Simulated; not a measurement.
# TePb: levels of theory

The task, for TePb: compare levels of theory; the runs are relaxing cell and atoms and single point.

Program: an electronic-structure code. Level of theory: DFT r2SCAN, scalar-relativistic, plane waves, PAW, and further levels as typed in the inputs. These are calculated values, not measurements.

**Measured values to compare with.**

A printed reference work, monograph reports, for a bulk crystal of TePb at 4.2 K: band gap 0.19 eV (direct).

“Correlated local dipoles in PbTe”, 2017, arxiv:1709.02863 reports, for a bulk crystal of TePb at 250 K: lattice constant a 6.4546 ± 0.0001 Å.

The results are compared with them further down.

## 1. Starting point

Symmetry: Fm-3m, No. 225, cubic system. The conventional cell has a = 6.440 Å, b = 6.440 Å, c = 6.440 Å, α = 90.00°, β = 90.00°, γ = 90.00°. Pb (site symmetry m-3m) is surrounded by 6 Te at 3.22 Å. Te (site symmetry m-3m) is surrounded by 6 Pb at 3.22 Å.

Structure file:

```
Pb Te
1.0
     0.00000    3.22000    3.22000
     3.22000    0.00000    3.22000
     3.22000    3.22000    0.00000
Pb Te
1 1
Direct
  0.00000 0.00000 0.00000
  0.50000 0.50000 0.50000
```

## 2. Relaxing cell and atoms: TePb, no spin

File input.yaml:

```yaml
crystal:
  lattice:
    - [0.0, 3.22, 3.22]
    - [3.22, 0.0, 3.22]
    - [3.22, 3.22, 0.0]
  atoms:
    - { symbol: Pb, position: [0.0, 0.0, 0.0] }
    - { symbol: Te, position: [0.5, 0.5, 0.5] }
scf:
  occupations: { method: gaussian, width: 0.01 }
output:
  forces: true
  stress: true
  eigenvalues: true
  write_density: true
  write_potential: true
  elf: true
  volumetric_format: npy
hamiltonian:
  xc: r2scan
relax:
  f_tol: 0.005
  max_steps: 60
  cell: { stress_tol: 0.03 }
kpoints:
  mp_grid: { grid: [10, 10, 10] }
```

The run is started by

```sh
$ dft run input.yaml --threads 4 --pin off --max-ram 12288MiB --backend cpu --events-out ev --progress --plain --runs-dir out
```

Standard output:

```text
Warning: RAYON_NUM_THREADS=4 ignored (pool sized by the plan → 4); use --threads N
Engine: dft, x86_64-unknown-linux-gnu
Pseudopotentials: kind: paw
Pseudopotential: Pb, paw, valence charge 14, recommended cutoff 500 eV (meta_gga), Pb.paw
Pseudopotential: Te, paw, valence charge 16, recommended cutoff 500 eV (meta_gga), Te.paw
Functional definition: r2SCAN
  parameter k0 = 0.174
  parameter k1 = 0.065
  parameter a1 = 4.9479
  exchange = r2scan_x(k0 = k0, k1 = k1, a1 = a1)
  correlation = r2scan_c
Crystal: 2 atoms, lattice volume = 66.772 Å³
Basis set: ecut = 500 eV, 1687 PW (Γ), exchange–correlation on 144×144×144 points (64 copies of the dense FFT grid, shifted against one another)
Bands: 19, of which v1, the nominal top of the filled ones, is band 15 counted from 1 (14 counted from 0)
Symmetry: 48 space group operations
Space group: Fm-3m (ITA 225), of the structure as read, at distance tolerance 4.1e-5 Å
k-points: 47 of 1000
Non-local potential: Pb, projectors of the file, l = 0: 2, l = 1: 2, l = 2: 2, l = 3: 2
Non-local potential: Te, projectors of the file, l = 0: 2, l = 1: 2, l = 2: 2, l = 3: 2
PAW form: soft (Blöchl's): semilocal exchange-correlation on the pseudo side does not see the compensation charge
PAW frozen core: Pb, regenerated for the run's functional (the file was generated under x = pbe(κ = 0.804, μ = 0.2195149727645171), c = pbe(β = 0.06672455060314922))
PAW frozen core: Te, regenerated for the run's functional (the file was generated under x = pbe(κ = 0.804, μ = 0.2195149727645171), c = pbe(β = 0.06672455060314922))
PAW one-centre angular grid: Pb, 590 points (default); XC on 160 Gauss nodes
PAW one-centre angular grid: Te, 590 points (default); XC on 160 Gauss nodes
Initial density: superposition of atomic densities (neutral atoms: chi_scale 0, normalization atom), corrected by the library's trained network
Initial wavefunctions: pseudopotential atomic-orbital guess
Functional: x = r2scan, c = r2scan; τ floored in thin density (d = 2e-4 eV/Å³)
SCF iter   1: F=—  HF=-18916.665146 eV  |F-HF|=—  |Δ(HF+E_count)|=         —  Δρ=4.95e-3  dr2=1.16e-2  dr2_τ=9.30e-4  ethr=1.77e-3  ⟨swp⟩=7.1  Hψ=4956  notcnv=0
preconditioner: auto → none  [insulator: Δε(μ)=0.975 eV  Ē_g=15.544 eV  σ=0.010 eV  W_gap=1.00  n_scr=14 (ndim 8)  ℏωp=20.3 eV  f_vac=0.012  D(μ)=0.00/eV (n_scr^D=0)  ε∞_Penn≈2.7]
SCF iter   2: F=—  HF=-18916.668519 eV  |F-HF|=—  |Δ(HF+E_count)|=   3.37e-3  Δρ=1.40e-3  dr2=1.25e-3  dr2_τ=8.97e-5  ethr=3.86e-5  ⟨swp⟩=2.9  Hψ=2026  notcnv=0
SCF iter   3: F=—  HF=-18916.668752 eV  |F-HF|=—  |Δ(HF+E_count)|=   2.33e-4  Δρ=5.08e-4  dr2=9.48e-5  dr2_τ=9.03e-6  ethr=4.17e-6  ⟨swp⟩=3.3  Hψ=1805  notcnv=0
SCF iter   4: F=—  HF=-18916.668802 eV  |F-HF|=—  |Δ(HF+E_count)|=   5.02e-5  Δρ=1.80e-4  dr2=1.47e-5  dr2_τ=2.76e-7  ethr=3.16e-7  ⟨swp⟩=2.0  Hψ=1618  notcnv=0
SCF iter   5: F=—  HF=-18916.668808 eV  |F-HF|=—  |Δ(HF+E_count)|=   6.04e-6  Δρ=4.81e-5  dr2=1.06e-6  dr2_τ=2.26e-8  ethr=4.89e-8  ⟨swp⟩=2.0  Hψ=1140  notcnv=0
SCF iter   6: F=-18916.668809 eV  HF=-18916.668809 eV  |F-HF|=3.42e-9  |Δ(HF+E_count)|=   4.27e-7  Δρ=7.44e-6  dr2=2.44e-8  dr2_τ=6.38e-10  ethr=3.33e-10  ⟨swp⟩=8.6  Hψ=7058  notcnv=0
SCF 1 converged in 6 iterations: F = -18916.668809 eV  dr2 = 2.44e-8
relax step   1: F+E_penalty+E_count = -18916.66880890 eV  Δ(F+E_penalty+E_count) = +0.000e0 eV  max|allowed force component| = 1.302e-29 eV/Å  Δτ_max = 0.0000 Å  P = +2.029 GPa  Ω = 66.772 Å³  (6 SCF iters, dr2 threshold 1.00e-7 eV, accepted)
Crystal: 2 atoms, lattice volume = 70.891 Å³
Basis set: ecut = 500 eV, 1807 PW (Γ), exchange–correlation on 144×144×144 points (64 copies of the dense FFT grid, shifted against one another)
Initial density: handed on by an earlier stage of this run
Initial wavefunctions: those handed on with the density
iter 1 solved again at ethr=1.56e-5 eV; its pass at ethr=3.10e-3 eV (dr2=4.68e-3 eV) is discarded
SCF iter   1: F=—  HF=-18916.604977 eV  |F-HF|=—  |Δ(HF+E_count)|=         —  Δρ=1.81e-3  dr2=4.60e-3  dr2_τ=2.70e-2  ethr=1.56e-5  ⟨swp⟩=2.6  Hψ=6241  notcnv=0
preconditioner: auto → none  [insulator: Δε(μ)=1.164 eV  Ē_g=15.281 eV  σ=0.010 eV  W_gap=1.00  n_scr=14 (ndim 8)  ℏωp=19.7 eV  f_vac=0.027  D(μ)=0.00/eV (n_scr^D=0)  ε∞_Penn≈2.7]
SCF iter   2: F=—  HF=-18916.684867 eV  |F-HF|=—  |Δ(HF+E_count)|=   7.99e-2  Δρ=1.10e-3  dr2=2.49e-3  dr2_τ=7.78e-5  ethr=1.53e-5  ⟨swp⟩=3.4  Hψ=1805  notcnv=0
SCF iter   3: F=—  HF=-18916.684256 eV  |F-HF|=—  |Δ(HF+E_count)|=   6.11e-4  Δρ=4.64e-4  dr2=3.34e-4  dr2_τ=4.24e-6  ethr=8.31e-6  ⟨swp⟩=3.0  Hψ=1511  notcnv=0
SCF iter   4: F=—  HF=-18916.684257 eV  |F-HF|=—  |Δ(HF+E_count)|=   1.60e-6  Δρ=1.42e-4  dr2=1.63e-5  dr2_τ=6.78e-7  ethr=1.11e-6  ⟨swp⟩=2.0  Hψ=1316  notcnv=0
SCF iter   5: F=—  HF=-18916.684259 eV  |F-HF|=—  |Δ(HF+E_count)|=   1.46e-6  Δρ=7.50e-5  dr2=9.08e-6  dr2_τ=1.18e-7  ethr=5.43e-8  ⟨swp⟩=2.2  Hψ=1360  notcnv=0
SCF iter   6: F=—  HF=-18916.684258 eV  |F-HF|=—  |Δ(HF+E_count)|=   1.27e-6  Δρ=3.38e-5  dr2=1.78e-6  dr2_τ=1.66e-8  ethr=3.03e-8  ⟨swp⟩=1.8  Hψ=944  notcnv=0
SCF iter   7: F=—  HF=-18916.684257 eV  |F-HF|=—  |Δ(HF+E_count)|=   2.01e-7  Δρ=1.57e-5  dr2=3.63e-7  dr2_τ=3.67e-9  ethr=5.94e-9  ⟨swp⟩=1.8  Hψ=968  notcnv=0
SCF iter   8: F=-18916.684257 eV  HF=-18916.684257 eV  |F-HF|=1.73e-8  |Δ(HF+E_count)|=   1.21e-8  Δρ=5.05e-6  dr2=3.56e-8  dr2_τ=2.94e-10  ethr=6.67e-10  ⟨swp⟩=11.5  Hψ=6772  notcnv=0
SCF 2 converged in 8 iterations: F = -18916.684257 eV  dr2 = 3.56e-8
relax step   2: F+E_penalty+E_count = -18916.68425740 eV  Δ(F+E_penalty+E_count) = -1.545e-2 eV  max|allowed force component| = 1.098e-29 eV/Å  Δτ_max = 0.0000 Å  P = -0.660 GPa  Ω = 70.891 Å³  energy of the carried Pulay correction = -2.932e-4 eV  (8 SCF iters, dr2 threshold 2.00e-7 eV, accepted)
Crystal: 2 atoms, lattice volume = 69.833 Å³
iter 1 solved again at ethr=1.02e-6 eV; its pass at ethr=3.10e-3 eV (dr2=3.05e-4 eV) is discarded
SCF iter   1: F=—  HF=-18916.681787 eV  |F-HF|=—  |Δ(HF+E_count)|=         —  Δρ=4.24e-4  dr2=2.63e-4  dr2_τ=1.64e-3  ethr=1.02e-6  ⟨swp⟩=2.8  Hψ=5972  notcnv=0
preconditioner: auto → none  [insulator: Δε(μ)=1.076 eV  Ē_g=15.362 eV  σ=0.010 eV  W_gap=1.00  n_scr=14 (ndim 8)  ℏωp=19.9 eV  f_vac=0.019  D(μ)=0.00/eV (n_scr^D=0)  ε∞_Penn≈2.7]
SCF iter   2: F=—  HF=-18916.686731 eV  |F-HF|=—  |Δ(HF+E_count)|=   4.94e-3  Δρ=2.67e-4  dr2=1.43e-4  dr2_τ=4.86e-6  ethr=8.75e-7  ⟨swp⟩=2.5  Hψ=1608  notcnv=0
SCF iter   3: F=—  HF=-18916.686699 eV  |F-HF|=—  |Δ(HF+E_count)|=   3.13e-5  Δρ=1.16e-4  dr2=2.02e-5  dr2_τ=3.15e-7  ethr=4.76e-7  ⟨swp⟩=2.0  Hψ=1031  notcnv=0
SCF iter   4: F=—  HF=-18916.686701 eV  |F-HF|=—  |Δ(HF+E_count)|=   1.38e-6  Δρ=3.09e-5  dr2=1.01e-6  dr2_τ=4.61e-8  ethr=6.75e-8  ⟨swp⟩=2.0  Hψ=1128  notcnv=0
SCF iter   5: F=—  HF=-18916.686701 eV  |F-HF|=—  |Δ(HF+E_count)|=   1.36e-8  Δρ=1.67e-5  dr2=4.84e-7  dr2_τ=6.58e-9  ethr=6.67e-10  ⟨swp⟩=10.3  Hψ=6598  notcnv=0
SCF iter   6: F=-18916.686701 eV  HF=-18916.686701 eV  |F-HF|=3.93e-8  |Δ(HF+E_count)|=   6.57e-8  Δρ=7.61e-6  dr2=9.07e-8  dr2_τ=9.09e-10  ethr=6.67e-10  ⟨swp⟩=7.6  Hψ=5805  notcnv=0
SCF 3 converged in 6 iterations: F = -18916.686701 eV  dr2 = 9.07e-8
relax step   3: F+E_penalty+E_count = -18916.68670071 eV  Δ(F+E_penalty+E_count) = -2.443e-3 eV  max|allowed force component| = 9.992e-30 eV/Å  Δτ_max = 0.0000 Å  P = -0.050 GPa  Ω = 69.833 Å³  energy of the carried Pulay correction = -2.196e-4 eV  (6 SCF iters, dr2 threshold 2.00e-7 eV, accepted)
Crystal: 2 atoms, lattice volume = 69.752 Å³
iter 1 solved again at ethr=1.20e-8 eV; its pass at ethr=3.10e-3 eV (dr2=3.60e-6 eV) is discarded
SCF iter   1: F=—  HF=-18916.686691 eV  |F-HF|=—  |Δ(HF+E_count)|=         —  Δρ=4.00e-5  dr2=2.35e-6  dr2_τ=9.86e-6  ethr=1.20e-8  ⟨swp⟩=3.0  Hψ=5774  notcnv=0
preconditioner: auto → none  [insulator: Δε(μ)=1.088 eV  Ē_g=15.359 eV  σ=0.010 eV  W_gap=1.00  n_scr=14 (ndim 8)  ℏωp=19.9 eV  f_vac=0.020  D(μ)=0.00/eV (n_scr^D=0)  ε∞_Penn≈2.7]
SCF iter   2: F=—  HF=-18916.686719 eV  |F-HF|=—  |Δ(HF+E_count)|=   2.87e-5  Δρ=2.12e-5  dr2=9.15e-7  dr2_τ=3.62e-8  ethr=7.82e-9  ⟨swp⟩=2.0  Hψ=1365  notcnv=0
SCF iter   3: F=—  HF=-18916.686719 eV  |F-HF|=—  |Δ(HF+E_count)|=   2.38e-7  Δρ=8.10e-6  dr2=9.79e-8  dr2_τ=1.82e-9  ethr=3.05e-9  ⟨swp⟩=2.1  Hψ=1064  notcnv=0
SCF iter   4: F=—  HF=-18916.686719 eV  |F-HF|=—  |Δ(HF+E_count)|=   6.16e-9  Δρ=2.32e-6  dr2=6.39e-9  dr2_τ=2.39e-10  ethr=3.26e-10  ⟨swp⟩=2.0  Hψ=1128  notcnv=0
SCF iter   5: F=-18916.686719 eV  HF=-18916.686719 eV  |F-HF|=9.53e-10  |Δ(HF+E_count)|=  5.38e-10  Δρ=1.11e-6  dr2=2.01e-9  dr2_τ=2.67e-11  ethr=2.12e-11  ⟨swp⟩=7.5  Hψ=4610  notcnv=0
SCF 4 converged in 5 iterations: F = -18916.686719 eV  dr2 = 2.01e-9
relax step   4: F+E_penalty+E_count = -18916.68671924 eV  Δ(F+E_penalty+E_count) = -1.853e-5 eV  max|allowed force component| = 5.601e-29 eV/Å  Δτ_max = 0.0000 Å  P = -0.001 GPa  Ω = 69.752 Å³  energy of the carried Pulay correction = -2.139e-4 eV  (5 SCF iters, dr2 threshold 6.37e-9 eV, accepted)
Initial wavefunctions: pseudopotential atomic-orbital guess (no wavefunctions were taken with the density)
iter 1 solved again at ethr=1.98e-7 eV; its pass at ethr=3.10e-3 eV (dr2=5.95e-5 eV) is discarded
SCF iter   1: F=—  HF=-18916.686960 eV  |F-HF|=—  |Δ(HF+E_count)|=         —  Δρ=3.01e-5  dr2=7.11e-8  dr2_τ=4.53e-7  ethr=1.98e-7  ⟨swp⟩=3.8  Hψ=7336  notcnv=0
preconditioner: auto → none  [insulator: Δε(μ)=1.089 eV  Ē_g=15.358 eV  σ=0.010 eV  W_gap=1.00  n_scr=14 (ndim 8)  ℏωp=19.9 eV  f_vac=0.020  D(μ)=0.00/eV (n_scr^D=0)  ε∞_Penn≈2.7]
SCF iter   2: F=—  HF=-18916.686960 eV  |F-HF|=—  |Δ(HF+E_count)|=   4.71e-7  Δρ=1.47e-5  dr2=1.60e-8  dr2_τ=1.63e-8  ethr=2.37e-10  ⟨swp⟩=2.9  Hψ=1761  notcnv=0
SCF iter   3: F=—  HF=-18916.686961 eV  |F-HF|=—  |Δ(HF+E_count)|=   4.04e-7  Δρ=3.29e-6  dr2=1.78e-9  dr2_τ=9.59e-10  ethr=5.32e-11  ⟨swp⟩=2.7  Hψ=1464  notcnv=0
SCF iter   4: F=—  HF=-18916.686961 eV  |F-HF|=—  |Δ(HF+E_count)|=   1.79e-8  Δρ=5.76e-7  dr2=1.05e-10  dr2_τ=3.01e-11  ethr=5.94e-12  ⟨swp⟩=2.3  Hψ=1567  notcnv=0
SCF iter   5: F=-18916.686961 eV  HF=-18916.686961 eV  |F-HF|=7.28e-12  |Δ(HF+E_count)|=  3.49e-10  Δρ=8.38e-8  dr2=1.08e-12  dr2_τ=8.93e-13  ethr=1.00e-12  ⟨swp⟩=5.0  Hψ=4558  notcnv=0
SCF 5 converged in 5 iterations: F = -18916.686961 eV  dr2 = 1.08e-12
relax step   5: F+E_penalty+E_count = -18916.68696074 eV  Δ(F+E_penalty+E_count) = -2.415e-4 eV  max|allowed force component| = 7.731e-29 eV/Å  Δτ_max = 0.0000 Å  P = +0.002 GPa  Ω = 69.752 Å³  stress off target by 2.34e-3 GPa  SCF on the basis re-selected at this cell (its energy is not comparable with the rows above)  (5 SCF iters)
basis re-selected at this cell: Δ(F+E_penalty+E_count) = -2.415e-4 eV, ΔP = +0.003 GPa vs the last step (what re-selecting the basis moved, of the pressure what is left beyond the Pulay correction that the steps carried, after the strain that the cell walked since its last selection, with what the two solves' SCF thresholds leave and, on support functions, any second-order correction that the steps lacked; it is no measure of the basis error at this ecutwfc). This SCF's stress stands 2.34e-3 GPa from its target on what of the cell is left free (relax.cell.stress_tol is 3.00e-2 GPa) and its largest allowed force component is 7.73e-29 eV/Å (relax.f_tol is 5.00e-3 eV/Å): within both
SCF converged after 5 iterations
Free energy (F): -18916.686961 eV
Harris-Foulkes:  -18916.686961 eV  (|F-HF|=7.28e-12)
Internal energy: -18916.686961 eV  (E = F + TS)
E sigma→0 (E₀):  -18916.686961 eV
Fermi energy:    8.595441 eV
--- Per-component energies (eV) ---
  E_band       = -349.955777
  E_kinetic    = 466.689934
  E_local      = -2437.654359  (includes V_loc(G=0)·N_el)
  E_nonlocal   = 40.531540
  E_hartree    = 1275.952489
  E_xc         = -323.647237
  E_vxc        = -256.727618  (∫ρ·V_xc dr)
  E_paw        = -15118.501394  (= ΣΔE_a)
  E_vpaw       = -731.999418  (= ΣTr[D̂ρ^β])
  E_aug_tail   = -0.000022  (compensation charges beyond the density's cutoff)
  E_vtau       = 17.299152  (kinetic-family band-sum trace: ∫τ·v_τ [+ j·A + Jᵃ·Aᵃ] dr)
  E_ewald      = -2821.308270
  E_core_change = 1.250358  (= ΣΔE_core)
  E_smearing   = -0.000000  (= −TS)
  E_closure    = 0.000000  (closes the sum)
  Σ components = -18916.686961   (vs F -18916.686961, Δ=0.00e0)
--- Forces (eV/Å), atoms counted from 1 ---
  atom   1  Pb    -0.00000000     0.00000000     0.00000000
  atom   2  Te     0.00000000    -0.00000000    -0.00000000
  max |Σ_I F_I| component: 1.31e-28 eV/Å
--- Stress (GPa, compression-positive) ---
        0.002339      -0.000000      -0.000000
       -0.000000       0.002339      -0.000000
       -0.000000      -0.000000       0.002339
  P = ⅓ Tr σ = 0.0023 GPa (0.023 kbar)
--- Band table (eV; the first three rows and the last of 47) ---
  k-point 0: bands = ["-28.8166", "-28.8166", "-28.8097", "-28.8097", "-28.8097", "-9.3129", "-9.3129", "-9.3084", "-9.3084", "-9.3084", "-4.1781", "2.3431", "6.6877", "6.6877", "6.6877", "12.3628", "12.3628", "12.3628", "14.3296"]
  k-point 1: bands = ["-28.8166", "-28.8166", "-28.8096", "-28.8096", "-28.8096", "-9.3142", "-9.3142", "-9.3082", "-9.3072", "-9.3072", "-4.0920", "2.0520", "6.7143", "6.7143", "6.8595", "11.8476", "11.9553", "11.9553", "14.1868"]
  k-point 2: bands = ["-28.8166", "-28.8166", "-28.8096", "-28.8095", "-28.8095", "-9.3180", "-9.3180", "-9.3076", "-9.3035", "-9.3035", "-3.8402", "1.3423", "6.7953", "6.7953", "7.2273", "10.9147", "11.1446", "11.1446", "14.2506"]
  k-point 46: bands = ["-28.8168", "-28.8163", "-28.8095", "-28.8092", "-28.8088", "-9.3564", "-9.3141", "-9.3066", "-9.2972", "-9.2862", "-2.3845", "0.0023", "4.0972", "4.5885", "7.2794", "10.4509", "13.1162", "14.0657", "14.6508"]
--- Relaxed structure (4 steps of the walk, 4 accepted, 1 SCFs on fresh bases) ---
  F+E_penalty+E_count = -18916.68696074 eV   max|allowed force component| = 7.731e-29 eV/Å   (the final SCF, on the basis selected at the relaxed cell)
  cell:  # Å, volume = 69.7522 Å³
    - [3.0067080957765737e-35, 3.2672012196125175, 3.2672012196125175]
    - [3.2672012196125175, -2.117764006592825e-34, 3.2672012196125175]
    - [3.2672012196125175, 3.2672012196125175, -5.479391845658873e-34]
  atoms:
    - { symbol: Pb, position: [-8.722508806086311e-36, 1.3083763209145048e-35, 1.6821981268876816e-35] }
    - { symbol: Te, position: [0.49999999999999994, 0.49999999999999994, 0.49999999999999994] }
```

Run time: 6.7 s. Hardware: 4 threads of Intel Xeon 6975P-C (Granite Rapids), shared host; peak memory 0.67 GiB.

The steps of the relaxation:

| step | energy from step 1 (eV/cell) | largest force component (eV/Å) | pressure (GPa) | volume (Å³) |
| --- | --- | --- | --- | --- |
| 1 | 0.0000 | 0.0000 | 2.03 | 66.77 |
| 2 | -0.0154 | 0.0000 | -0.66 | 70.89 |
| 3 | -0.0179 | 0.0000 | -0.05 | 69.83 |
| 4 | -0.0179 | 0.0000 | 0.00 | 69.75 |
| 5 | -0.0182 | 0.0000 | 0.00 | 69.75 |

Step 1 is the start. Step 5 repeats the geometry before it on a plane-wave basis chosen anew for that cell, so its energy need not be comparable with the rows above.

Lengths and angles in the start's conventional setting:

|  | before | after | change |
| --- | --- | --- | --- |
| a (Å) | 6.440 | 6.534 | +1.5 % |
| b (Å) | 6.440 | 6.534 | +1.5 % |
| c (Å) | 6.440 | 6.534 | +1.5 % |
| volume (Å³/atom) | 33.39 | 34.88 | +4.5 % |
| shortest distance (Å) | 3.220 | 3.267 | +1.5 % |
| space group (0.01 Å) | Fm-3m | Fm-3m | same |

The run keeps the 48 symmetry operations of the start, so it could not have lowered the symmetry.

(Continued in part 2 of 2.)
